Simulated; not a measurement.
# quartet CN: levels of theory compared

Wanted: a comparison of 3 runs (U-revPBE/6-31G, UHSE06/6-31G, RPA@PBE/3-21G) of quartet CN. 

The results are computed with an electronic-structure code.

**Experimental background.**

**Q: What is the bond length?**
A: Reference works give 1.1718 Å for the gas-phase molecule in its ²Σ ground state [1, 2]. This is the equilibrium separation, derived from molecular spectroscopy [1].

**Q: Where does the C–N stretch lie?**
A: The compiled harmonic wavenumber of gaseous ¹²C¹⁴N is 2068.705 cm⁻¹ [1], the value to set beside a harmonic calculation. Anharmonicity lowers the observed fundamental by roughly 26 cm⁻¹. A gas-phase fundamental of 2046.16 cm⁻¹, quoted from earlier work [4], lies only 22.5 cm⁻¹ below the harmonic value and so appears about 4 cm⁻¹ too high. In solid argon, infrared spectra place the band at 2044.4 cm⁻¹ [3, 4], and that of ¹³CN at 2002.2 cm⁻¹ [4]. These are fundamentals of the trapped radical, which the matrix may shift slightly from the gas.

**Q: What is known of electronic excitation, ionisation and electron attachment?**
A: Laser-induced fluorescence in acetonitrile or methane/nitrogen plasmas excites the B ²Σ⁺ ← X ²Σ⁺ transition at 387 nm [7]; this is a pump wavelength, not a measured absorption maximum. The compiled first ionisation energy is 14 eV [11], a rounded old value that lies roughly 0.4 eV above the accepted one. For the electron affinity, reference works give 3.82 eV [5] and 3.862 eV [6]; the second agrees with the accepted value, while the first is older and slightly low.

**Q: How strong is the bond, and what is the enthalpy of formation?**
A: The compiled dissociation energy D₀ is 755.6 kJ/mol [10], roughly 10 kJ/mol above the value now accepted. Compiled enthalpies of formation of the gas are 423 ± 4 kJ/mol [8] and, at 0 K, 456 ± 12 kJ/mol [9]. Both are old values, lying on either side of the roughly 440 kJ/mol now accepted, and the difference between them is far too large to come from temperature. None of these three energies is suited to a fine test.

Sources

[1] a printed reference work, on spectroscopic constants of diatomic molecules
[2] a printed reference work, on bond properties of heteronuclear diatomic molecules
[3] "Cyanides, Isocyanides, and Hydrides of Zn, Cd and Hg from Metal Atom and HCN Reactions: Matrix Infrared Spectra and Electronic Structure Calculations" (2021, doi:10.1002/cphc.202100011)
[4] "(Noble Gas) n ‐NC+ Molecular Ions in Noble Gas Matrices: Matrix Infrared Spectra and Electronic Structure Calculations" (2021, doi:10.1002/chem.202103142)
[5] a printed reference work, on molecular dipole moments, polarizabilities and electron affinities
[6] a printed reference work, on electron affinities and ionization of atoms and molecules
[7] a printed reference work, on laser-induced fluorescence detection of plasma species
[8] a printed reference work, on thermochemical and electrochemical data tables
[9] a printed reference work, on standard thermodynamic properties of substances
[10] a printed reference work, on spatial-energy parameters and molecular dissociation energies
[11] a printed reference work, on molecular orbital description of homonuclear diatomic molecules

This is context; the session makes no direct comparison.

### 1 The molecule

CN: 2 atoms, total charge 0, spin state quartet. SMILES of the parent species: `[C]#N`. Geometry: relaxed at PBE0-D4/def2-TZVP. That shape belongs to the parent species and isn't relaxed for this state.

Bond lengths: C1–N2 1.160 Å.

### 2 The energy at U-revPBE/6-31G (run 1)

Contents of in.yaml:

```yaml
crystal:
  periodic: [false, false, false]
  atoms:
    - symbol: C
      position_ang: [0.495600, -0.160400, 0.255200]
    - symbol: "N"
      position_ang: [-0.495600, 0.160400, -0.255200]
basis:
  gaussian: {orbitals: 6-31G}
total_charge: 0
magnetization: {spin_polarized: true, initial_magnetization: 3}
hamiltonian: {xc: {name: revPBE}}
accuracy: high
```

Started as:

```bash
dft run in.yaml --threads 1 --pin off --max-ram 2610MiB --events-out events.jsonl --progress --plain --runs-dir runs
```

Log:

```text
Warning: RAYON_NUM_THREADS=1 ignored (pool sized by the plan → 1); use --threads N
Functional definition: revPBE
  name "revPBE"
  parameter kappa = 1.245
  parameter beta = 0.06672455060314922
  exchange = pbe_x(kappa = kappa, mu = beta*pi^2/3)
  correlation = pbe_c(beta = beta)
414 factors; integrals over basis functions are off by at most 2.6e-9 eV
mean field evaluation 1: about -2512.2827 eV, gradient 1.9e1 eV
mean field evaluation 2: about -2500.5201 eV, gradient 4.8e1 eV
mean field evaluation 4: about -2513.8416 eV, gradient 3.7e0 eV
mean field evaluation 8: about -2513.9141 eV, gradient 1.2e0 eV
mean field evaluation 16: about -2514.8792 eV, gradient 2.0e-3 eV
mean field evaluation 32: about -2514.8754 eV, gradient 1.0e0 eV
mean field evaluation 64: about -2514.8885 eV, gradient 3.5e-2 eV
mean field evaluation 96: about -2514.6534 eV, gradient 4.7e0 eV
mean field -2514.87920685 eV, -92.4201062053 hartree, gradient 2.3e-8 eV, S^2 3.753301; 9 other end points of the search recorded, 0 dependent functions left out
reference -2514.87920859 eV, -92.4201062694 hartree; 8, 5 occupied and 10, 13 virtual orbitals, 414 factors
Total energy: -2514.87920859 eV, -92.4201062694 hartree
```

Wall time 2.8 s (1 thread of Intel Xeon Platinum 8375C at 2.90GHz (Ice Lake), shared host); peak memory 0.11 GiB.

### 3 A single-point energy at UHSE06/6-31G (run 2)

Contents of in.yaml:

```yaml
crystal:
  periodic: [false, false, false]
  atoms:
    - symbol: C
      position_ang: [0.495600, -0.160400, 0.255200]
    - symbol: N
      position_ang: [-0.495600, 0.160400, -0.255200]
basis:
  gaussian: {orbitals: 6-31G}
total_charge: 0
magnetization: {spin_polarized: true, initial_magnetization: 3}
hamiltonian: {xc: {name: HSE06}}
accuracy: high
```

Started as:

```bash
dft run in.yaml --threads 1 --pin off --max-ram 2610MiB --events-out events.jsonl --progress --plain --runs-dir runs
```

Log:

```text
Warning: RAYON_NUM_THREADS=1 ignored (pool sized by the plan → 1); use --threads N
Functional definition: HSE06
  name "HSE06"
  parameter a = 0.25
  parameter omega = 0.11/bohr
  exchange = pbe_x - a*pbe_x_sr(omega) + a*exact_x_sr(omega)
  correlation = pbe_c
414 factors; integrals over basis functions are off by at most 2.6e-9 eV
58 factors; integrals over basis functions are off by at most 9.8e-10 eV
mean field evaluation 1: about -2511.2970 eV, gradient 1.4e1 eV
mean field evaluation 2: about -2508.4019 eV, gradient 2.8e1 eV
mean field evaluation 4: about -2512.2858 eV, gradient 1.1e0 eV
mean field evaluation 8: about -2512.2992 eV, gradient 2.4e-2 eV
mean field evaluation 16: about -2512.2993 eV, gradient 5.0e-8 eV
mean field -2512.29925745 eV, -92.3252948139 hartree, gradient 6.9e-8 eV, S^2 3.756837; 0 other end points of the search recorded, 0 dependent functions left out
reference -2512.29925885 eV, -92.3252948652 hartree; 8, 5 occupied and 10, 13 virtual orbitals, 414 factors
Total energy: -2512.29925885 eV, -92.3252948652 hartree
```

Wall time 0.8 s (1 thread of Intel Xeon Platinum 8375C at 2.90GHz (Ice Lake), shared host); peak memory 0.11 GiB.

### 4 The energy at RPA@PBE/3-21G (run 3)

Contents of run.yaml:

```yaml
basis:
  gaussian:
    orbitals: 3-21G.json
crystal:
  periodic: [false, false, false]
  atoms:
    - {symbol: C, position_ang: [0.495600, -0.160400, 0.255200]}
    - {symbol: N, position_ang: [-0.495600, 0.160400, -0.255200]}
total_charge: 0
magnetization:
  spin_polarized: true
  initial_magnetization: 3
hamiltonian:
  xc: pbe
correlation:
  method: rpa
  frozen_orbitals: {C: 1, "N": 1}
accuracy: high
```

The basis set 3-21G is read from a file made from the Basis Set Exchange's data (not shown).

Started as:

```bash
dft run run.yaml --threads 1 --pin off --max-ram 2610MiB --events-out events.jsonl --progress --plain --runs-dir runs
```

Log (excerpt; [...] marks lines left out):

```text
Warning: RAYON_NUM_THREADS=1 ignored (pool sized by the plan → 1); use --threads N
Functional definition: PBE
  name "PBE"
[...]
394 factors; integrals over basis functions are off by at most 4.9e-9 eV
[...]
mean field -2498.88874062 eV, -91.8324674102 hartree, gradient 1.4e-8 eV, S^2 3.752095; 11 other end points of the search recorded, 0 dependent functions left out
2 core orbitals not correlated: weight in the atoms' cores, before any rotation towards them, 1.000 or more for the frozen orbitals, at most 0.000 for the correlated occupied ones
reference -2488.92724580 eV, -91.4663892277 hartree; 6, 3 occupied and 10, 13 virtual orbitals, 394 factors
Total energy: -2495.38528392 eV, -91.7037177511 hartree
```

It took 3.9 s on 1 thread of Intel Xeon Platinum 8375C at 2.90GHz (Ice Lake), shared host; peak memory 0.12 GiB.

### 5 Overview of the runs

| run | level | frozen core orbitals | energy (Eh) | ⟨S²⟩ | wall time |
| --- | --- | --- | --- | --- | --- |
| 1 | U-revPBE/6-31G | – | -92.420106 | 3.753 | 2.8 s |
| 2 | UHSE06/6-31G | – | -92.325295 | 3.757 | 0.8 s |
| 3 | RPA@PBE/3-21G | 2 | -91.703718 | 3.752 | 3.9 s |

### 6 What came out

| quantity | value |
| --- | --- |
| run 3: total energy | -91.70372 Eh |
| run 3: RPA correlation energy (valence) | -237.3 mEh |
| run 3: ⟨S²⟩ | 3.752 |

What this shows: Totals of different functionals can't be ranked against each other. All runs together took 7.5 s, the longest 3.9 s.
